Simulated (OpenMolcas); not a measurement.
# A workflow on CH3 (methyl radical)

Wanted: a single-point energy (UHF/STO-3G), then a single-point energy (CASSCF(3,3)/STO-3G), then a single-point energy (CASPT2(3,3)/STO-3G), then a single-point energy (SC-NEVPT2(3,3)/STO-3G), then the energy (MRCI(3,3)/STO-3G) of CH3 (methyl radical). 

The calculation is run with OpenMolcas 26.06.

3 further runs of the same task are left out: 3 set aside as unsound or not needed.

**What is known from experiment.**

The values concern the free radical, except for two hyperfine splittings taken in condensed surroundings.

The adiabatic ionisation energy from ZEKE photoelectron spectroscopy of the gas-phase radical is 9.8380 ± 0.0004 eV, as compiled in [4]. Other reference works give 9.843 eV [5] and 9.84 eV [6] for the first ionisation energy.

The compiled electron affinity is 0.08 ± 0.03 eV [1]. Photoelectron imaging at 3.5 eV of a fragment from photodissociated pyruvate anions gave an adiabatic value of about 0.1 eV; the fragment was identified as CH₃⁻ with the help of a molecular dynamics simulation [2]. This is a consistency check rather than a finer measurement.

The compiled enthalpy of formation at 298 K is 145.7 kJ/mol [7] or 146.7 kJ/mol [8], and a standard value of 145.7 kJ/mol also appears in [9]. At 0 K it is 150.0 kJ/mol [8], the more direct counterpart of a calculation without thermal terms. At 298.16 K the gas has a compiled heat capacity Cp of 9.25 cal/(mol K) and an entropy of 46.38 cal/(mol K) [3].

The compiled H₂C–H dissociation energy is 462 kJ/mol [5], which matches a bond enthalpy near 298 K. A static well depth lies higher by roughly 30 kJ/mol, mainly because the radical loses zero-point energy when the bond breaks.

The radical is planar, with H–C–H angles of 120° [11]. Compiled C–H lengths are 1.074 Å [5], 1.079 Å [11] and 1.091 Å [10]. The last is unusually long against the accepted length of about 1.08 Å, and the other two are not a test at the level of a few thousandths of an ångström.

The isotropic ¹³C coupling, measured by EPR in liquid solution, is 3.85 mT as compiled in [13]. Out-of-plane vibration mixes carbon s character into the singly occupied orbital, so a calculation at the fixed planar geometry should fall below this value.

For CD₃, made by 248 nm photolysis of CD₃CN in a frozen ionic liquid at 50 K, the line separation is 3.3 G, against a quoted literature value of 3.4 G; the lines overlap the signal of another radical [12]. A calculated proton coupling must be divided by about 6.5 before its magnitude is compared.

Sources

[1] a printed reference work, on electron affinities of molecules and radicals
[2] "Photochemistry of the pyruvate anion produces CO2, CO, CH3–, CH3, and a low energy electron" (2022, doi:10.1038/s41467-022-28582-4)
[3] a printed reference work, on ab initio thermochemistry of hydrogen abstraction reactions
[4] a printed reference work, on photoelectron spectroscopy and thermochemistry of reactive organic molecules
[5] a printed reference work, on structure and properties of AH3 type molecules
[6] a printed reference work, on gas-phase proton affinities and ionisation energies
[7] a printed reference work, on hydrocarbon photochemistry in outer planet atmospheres
[8] a printed reference work, on gas-phase enthalpies of formation of atmospheric species
[9] a printed reference work, on standard thermodynamic properties of chemical substances
[10] a printed reference work, on fitting interatomic potentials for hydrocarbons
[11] a printed reference work, on INDO calculated versus experimental small molecule geometries
[12] "EPR Study of Radicals in Irradiated Ionic Liquids and Implications for the Radiation Stability of Ionic Liquid-Based Extraction Systems" (2007, arXiv:physics/0703027)
[13] a printed reference work, on EPR hyperfine couplings of sigma-type organic radicals

The runs below aren't set against these values.

### Step 1. Starting point

CH3 has 4 atoms, charge 0, and is taken as a doublet. As SMILES, `[CH3]`. The C1–H4 distance was set to 1.890 Å, away from the relaxed value. At this shape a bond of the SMILES string is far longer than usual.

Bond lengths: C1–H2 1.080 Å, C1–H3 1.080 Å. Angles: H2–C1–H3 120.0°.

### Step 2. A single-point energy at UHF/STO-3G (run 1)

The input, step1.inp:

```
* CH3 Hartree-Fock
>>> EXPORT MOLCAS_PRINT=2
&GATEWAY
BASLIB=$CurrDir
BASISSET
C.STO-3G....
C1 -0.594034 0.550756 -0.008550 angstrom
End of Basis
BASISSET
H.STO-3G....
H2 -0.502834 1.452656 0.578650 angstrom
H3 -1.477234 0.383156 -0.607250 angstrom
H4 0.792000 -0.734300 0.011400 angstrom
End of Basis
&SEWARD
&SCF
UHF
SPIN=2
SCRAMBLE=0.25
PRORBITALS=1 1
```

The basis set STO-3G is read from a file made from the Basis Set Exchange's data (not shown).

Command:

```
$ export MOLCAS_MEM=1860
$ pymolcas step1.inp > step1.log
```

The log of the run:

```text
--- Start Module: gateway ---
[...]
--- Stop Module: gateway /rc=_RC_ALL_IS_WELL_ ---
--- Start Module: seward ---
[...]
      Basis functions            8
--- Stop Module: seward /rc=_RC_ALL_IS_WELL_ ---
--- Start Module: scf ---
[...]
       Convergence after  21 Iterations
[...]
::    Total SCF energy                                -38.9261313744
[...]
      Total spin, S                                     0.8118534571
[...]
      Total electronic charge=    9.000000
      Total            charge=   -0.000000
[...]
      Dipole Moment (debye):
      Origin of the operator (angstrom)=   -0.5542    0.5138   -0.0080
                   X= -1.3597E-01               Y=  1.2608E-01               Z= -1.9756E-03           Total=  1.8544E-01
      Quadrupole Moment (debye*angstrom):
[...]
--- Stop Module: scf /rc=_RC_ALL_IS_WELL_ ---
[...]
```

It took 1.1 s on 1 thread of Intel Xeon 6975P-C (Granite Rapids), shared host; peak memory 0.37 GiB.

### Step 3. The energy at CASSCF(3,3)/STO-3G (run 2)

The input, step2.inp:

```
&GATEWAY
BasLib=$CurrDir
BasisSet
C.STO-3G....
C1 -0.594034 0.550756 -0.008550 angstrom
End of Basis
BasisSet
H.STO-3G....
H2 -0.502834 1.452656 0.578650 angstrom
H3 -1.477234 0.383156 -0.607250 angstrom
H4 0.792000 -0.734300 0.011400 angstrom
End of Basis
&SEWARD
&RASSCF
FileOrb=$CurrDir/step1.UnaOrb
Spin=2
Nactel=3 0 0
Inactive=3
Ras2=3
OrbListing=Nothing
```

The basis set STO-3G is read from a file made from the Basis Set Exchange's data (not shown).

Command:

```
$ export MOLCAS_MEM=1860
$ pymolcas step2.inp > step2.log
```

The log of the run:

```text
--- Start Module: gateway ---
[...]
--- Stop Module: gateway /rc=_RC_ALL_IS_WELL_ ---
--- Start Module: seward ---
[...]
      Basis functions            8
--- Stop Module: seward /rc=_RC_ALL_IS_WELL_ ---
--- Start Module: rasscf ---
[...]
      Number of active orbitals                  3
[...]
      Spin quantum number                      0.5
[...]
      Active orbitals                            3
[...]
      Number of CSFs                             8
[...]
      Number of root(s) required                 1
[...]
      Convergence after  7 iterations
[...]
      printout of CI-coefficients larger than  0.05 for root  1
      energy=     -38.950124
      conf/sym  111     Coeff  Weight
             1  2u0  -0.90863 0.82562
             4  udu   0.21334 0.04551
             6  uud   0.12317 0.01517
             8  0u2  -0.33720 0.11370
      Natural orbitals and occupation numbers for root  1
      sym 1:   1.711913   1.000000   0.288087
      ************************************************************************************************************************
      *                                                    Final results                                                     *
[...]
::    RASSCF root number  1 Total energy:    -38.95012419
[...]
      Total electronic charge=    9.000000
      Total            charge=   -0.000000
[...]
      Dipole Moment (debye):
      Origin of the operator (angstrom)=   -0.5542    0.5138   -0.0080
                   X= -1.5348E-01               Y=  1.4232E-01               Z= -2.2344E-03           Total=  2.0933E-01
      Quadrupole Moment (debye*angstrom):
[...]
--- Stop Module: rasscf /rc=_RC_ALL_IS_WELL_ ---
[...]
```

Run time: 1.1 s. Hardware: 1 thread of Intel Xeon 6975P-C (Granite Rapids), shared host; peak memory 0.37 GiB.

### Step 4. A single-point energy at CASPT2(3,3)/STO-3G (run 3)

The input, step3.input:

```
* CH3 CASPT2

&GATEWAY
  BASLIB = $CurrDir
  BASISSET
  C.STO-3G....
  C1 -0.594034 0.550756 -0.008550 angstrom
  End of Basis
  BASISSET
  H.STO-3G....
  H2 -0.502834 1.452656 0.578650 angstrom
  H3 -1.477234 0.383156 -0.607250 angstrom
  H4 0.792000 -0.734300 0.011400 angstrom
  End of Basis

&SEWARD

&RASSCF
  FILEORB = $CurrDir/step2.RasOrb
  SPIN = 2
  NACTEL = 3 0 0
  INACTIVE = 3
  RAS2 = 3
  ORBLISTING = Nothing

&CASPT2
  IMAGINARY = 0.1
  FROZEN = 1
```

The basis set STO-3G is read from a file made from the Basis Set Exchange's data (not shown).

Command:

```
$ export MOLCAS_MEM=1860
$ pymolcas step3.input > step3.log
```

The log of the run:

```text
--- Start Module: gateway ---
[...]
--- Stop Module: gateway /rc=_RC_ALL_IS_WELL_ ---
[...]
      Basis functions            8
[...]
--- Start Module: rasscf ---
[...]
      Number of active orbitals                  3
[...]
      Spin quantum number                      0.5
[...]
      Active orbitals                            3
[...]
      Number of CSFs                             8
[...]
      Number of root(s) required                 1
[...]
      Convergence after  4 iterations
[...]
      printout of CI-coefficients larger than  0.05 for root  1
      energy=     -38.950124
      conf/sym  111     Coeff  Weight
             1  2u0  -0.90863 0.82562
             4  udu   0.21334 0.04551
             6  uud   0.12317 0.01517
             8  0u2  -0.33720 0.11370
      Natural orbitals and occupation numbers for root  1
      sym 1:   1.711913   1.000000   0.288087
      ************************************************************************************************************************
      *                                                    Final results                                                     *
[...]
::    RASSCF root number  1 Total energy:    -38.95012419
[...]
      Total electronic charge=    9.000000
      Total            charge=   -0.000000
[...]
      Dipole Moment (debye):
      Origin of the operator (angstrom)=   -0.5542    0.5138   -0.0080
                   X= -1.5348E-01               Y=  1.4232E-01               Z= -2.2344E-03           Total=  2.0933E-01
      Quadrupole Moment (debye*angstrom):
[...]
--- Stop Module: rasscf /rc=_RC_ALL_IS_WELL_ ---
--- Start Module: caspt2 ---
[...]
 ###    WARNING: User changed nr of frozen orbitals.                         ###
 ###############################################################################
[...]
      E2 (Variational):          -0.0289792574
      Total energy:             -38.9791034506
[...]
      Reference weight:           0.98794
[...]
::    CASPT2 Root  1     Total energy:    -38.97910345
[...]
--- Stop Module: caspt2 /rc=_RC_ALL_IS_WELL_ ---
[...]
```

Run time: 1.1 s. Hardware: 1 thread of Intel Xeon 6975P-C (Granite Rapids), shared host; peak memory 0.37 GiB.

### Step 5. The energy at SC-NEVPT2(3,3)/STO-3G (run 4)

The input, step4.input:

```
&GATEWAY
  BASLIB = $CurrDir
  BASISSET
  C.STO-3G....
  C1 -0.594034 0.550756 -0.008550 angstrom
  End of Basis
  BASISSET
  H.STO-3G....
  H2 -0.502834 1.452656 0.578650 angstrom
  H3 -1.477234 0.383156 -0.607250 angstrom
  H4 0.792000 -0.734300 0.011400 angstrom
  End of Basis

&SEWARD

&RASSCF
  FILEORB = $CurrDir/step2.RasOrb
  SPIN = 2
  NACTEL = 3 0 0
  INACTIVE = 3
  RAS2 = 3
  ORBLISTING = Nothing

&CASPT2
  SC-NEVPT2
  FROZEN = 1
```

The basis set STO-3G is read from a file made from the Basis Set Exchange's data (not shown).

Command:

```
$ export MOLCAS_MEM=1860
$ pymolcas step4.input > step4.log
```

The log of the run:

```text
--- Start Module: gateway ---
[...]
--- Stop Module: gateway /rc=_RC_ALL_IS_WELL_ ---
[...]
      Basis functions            8
[...]
--- Start Module: rasscf ---
[...]
      Number of active orbitals                  3
[...]
      Spin quantum number                      0.5
[...]
      Active orbitals                            3
[...]
      Number of CSFs                             8
[...]
      Number of root(s) required                 1
[...]
      Convergence after  4 iterations
[...]
      printout of CI-coefficients larger than  0.05 for root  1
      energy=     -38.950124
      conf/sym  111     Coeff  Weight
             1  2u0  -0.90863 0.82562
             4  udu   0.21334 0.04551
             6  uud   0.12317 0.01517
             8  0u2  -0.33720 0.11370
      Natural orbitals and occupation numbers for root  1
      sym 1:   1.711913   1.000000   0.288087
      ************************************************************************************************************************
      *                                                    Final results                                                     *
[...]
::    RASSCF root number  1 Total energy:    -38.95012419
[...]
      Total electronic charge=    9.000000
      Total            charge=   -0.000000
[...]
      Dipole Moment (debye):
      Origin of the operator (angstrom)=   -0.5542    0.5138   -0.0080
                   X= -1.5348E-01               Y=  1.4232E-01               Z= -2.2344E-03           Total=  2.0933E-01
      Quadrupole Moment (debye*angstrom):
[...]
--- Stop Module: rasscf /rc=_RC_ALL_IS_WELL_ ---
--- Start Module: caspt2 ---
[...]
 ###    WARNING: User changed nr of frozen orbitals.                         ###
 ###############################################################################
[...]
      E2 (Variational):          -0.0290535392
[...]
      E2 (Variational):          -0.0289207418
      Total energy:             -38.9790449350
[...]
      Reference weight:           0.98782
[...]
::    SC-NEVPT2 Root  1     Total energy:    -38.97904493
[...]
--- Stop Module: caspt2 /rc=_RC_ALL_IS_WELL_ ---
[...]
```

Run time: 1 s. Hardware: 1 thread of Intel Xeon 6975P-C (Granite Rapids), shared host; peak memory 0.37 GiB.

### Step 6. A single-point energy at MRCI(3,3)/STO-3G (run 5)

The input, step5.input:

```
&GATEWAY
  BasLib
  $CurrDir
  BasisSet
  C.STO-3G....
  C1 -0.594034 0.550756 -0.008550 angstrom
  End of Basis
  BasisSet
  H.STO-3G....
  H2 -0.502834 1.452656 0.578650 angstrom
  H3 -1.477234 0.383156 -0.607250 angstrom
  H4 0.792000 -0.734300 0.011400 angstrom
  End of Basis

&SEWARD

&RASSCF
  FileOrb
  $CurrDir/step2.RasOrb
  Spin
  2
  Nactel
  3 0 0
  Inactive
  3
  Ras2
  3
  OrbListing
  Nothing

&MOTRA
  LumOrb
  Frozen
  1

&GUGA
  Electrons
  7
  Spin
  2
  Inactive
  2
  Active
  3
  CIAll
  1

&MRCI
  SDCI
```

The basis set STO-3G is read from a file made from the Basis Set Exchange's data (not shown).

Command:

```
$ export MOLCAS_MEM=1860
$ pymolcas step5.input > step5.log
```

The log of the run:

```text
--- Start Module: gateway ---
[...]
--- Stop Module: gateway /rc=_RC_ALL_IS_WELL_ ---
[...]
      Basis functions            8
[...]
      Number of active orbitals                  3
[...]
      Spin quantum number                      0.5
[...]
      Active orbitals                            3
[...]
      Number of CSFs                             8
[...]
      Number of root(s) required                 1
[...]
      Convergence after  4 iterations
[...]
      printout of CI-coefficients larger than  0.05 for root  1
      energy=     -38.950124
      conf/sym  111     Coeff  Weight
             1  2u0  -0.90863 0.82562
             4  udu   0.21334 0.04551
             6  uud   0.12317 0.01517
             8  0u2  -0.33720 0.11370
      Natural orbitals and occupation numbers for root  1
      sym 1:   1.711913   1.000000   0.288087
      ************************************************************************************************************************
      *                                                    Final results                                                     *
[...]
::    RASSCF root number  1 Total energy:    -38.95012419
[...]
      Dipole Moment (debye):
      Origin of the operator (angstrom)=   -0.5542    0.5138   -0.0080
                   X= -1.5348E-01               Y=  1.4232E-01               Z= -2.2344E-03           Total=  2.0933E-01
      Quadrupole Moment (debye*angstrom):
[...]
      *** WARNING: Default frozen orbitals is overwritten by user input.
      *** Default values:   1
[...]
--- Start Module: guga ---
[...]
--- Stop Module: guga /rc=_RC_ALL_IS_WELL_ ---
--- Start Module: mrci ---
[...]
       (But an ACPF correction will be computed)
       USE THE DEFAULT ACPF G-VALUE GFAC=  0.28571428571428570
[...]
                      CI ENERGY:   -38.99327650
[...]
                ACPF CORRECTION:    -0.00089234
[...]
      Total electronic charge=    9.000000
      Total            charge=   -0.000000
[...]
     ACPF CORRECTION:     -0.00089234
[...]
  CI State   1     Total energy:    -38.99327650     QDav:     -0.00125969     QACPF:     -0.00089234
[...]
--- Stop Module: mrci /rc=_RC_ALL_IS_WELL_ ---
[...]
```

It took 1.1 s on 1 thread of Intel Xeon 6975P-C (Granite Rapids), shared host; peak memory 0.37 GiB.

### Step 7. Results

| quantity | value |
| --- | --- |
| run 1, UHF/STO-3G: total energy | -38.92613 Eh |
| run 1, UHF/STO-3G: dipole moment | 0.19 D |
| run 1, UHF/STO-3G: HOMO energy (highest over α and β) | -9.98 eV |
| run 1, UHF/STO-3G: LUMO energy (lowest over α and β) | 9.04 eV |
| run 1, UHF/STO-3G: ⟨S²⟩ | 1.471 |
| run 2, CASSCF(3,3)/STO-3G: total energy | -38.95012 Eh |
| run 2, CASSCF(3,3)/STO-3G: dipole moment (CASSCF density) | 0.21 D |
| run 3, CASPT2(3,3)/STO-3G: total energy | -38.97910 Eh |
| run 3, CASPT2(3,3)/STO-3G: dipole moment (CASSCF density) | 0.21 D |
| run 4, SC-NEVPT2(3,3)/STO-3G: total energy | -38.97904 Eh |
| run 4, SC-NEVPT2(3,3)/STO-3G: dipole moment (CASSCF density) | 0.21 D |
| run 5, MRCI(3,3)/STO-3G: total energy | -38.99328 Eh |
| run 5, MRCI(3,3)/STO-3G: dipole moment (CASSCF density) | 0.21 D |

What this shows: ⟨S²⟩ (run 1, UHF/STO-3G) is 1.47 where a pure doublet has 0.75: the reference is spin-contaminated. Mulliken charges (run 2, CASSCF(3,3)/STO-3G) run from -0.10 on C1 to +0.05 on H2; they depend strongly on the basis. Mulliken charges (run 5, MRCI(3,3)/STO-3G) of the CASSCF density run from -0.10 on C1 to +0.05 on H2.
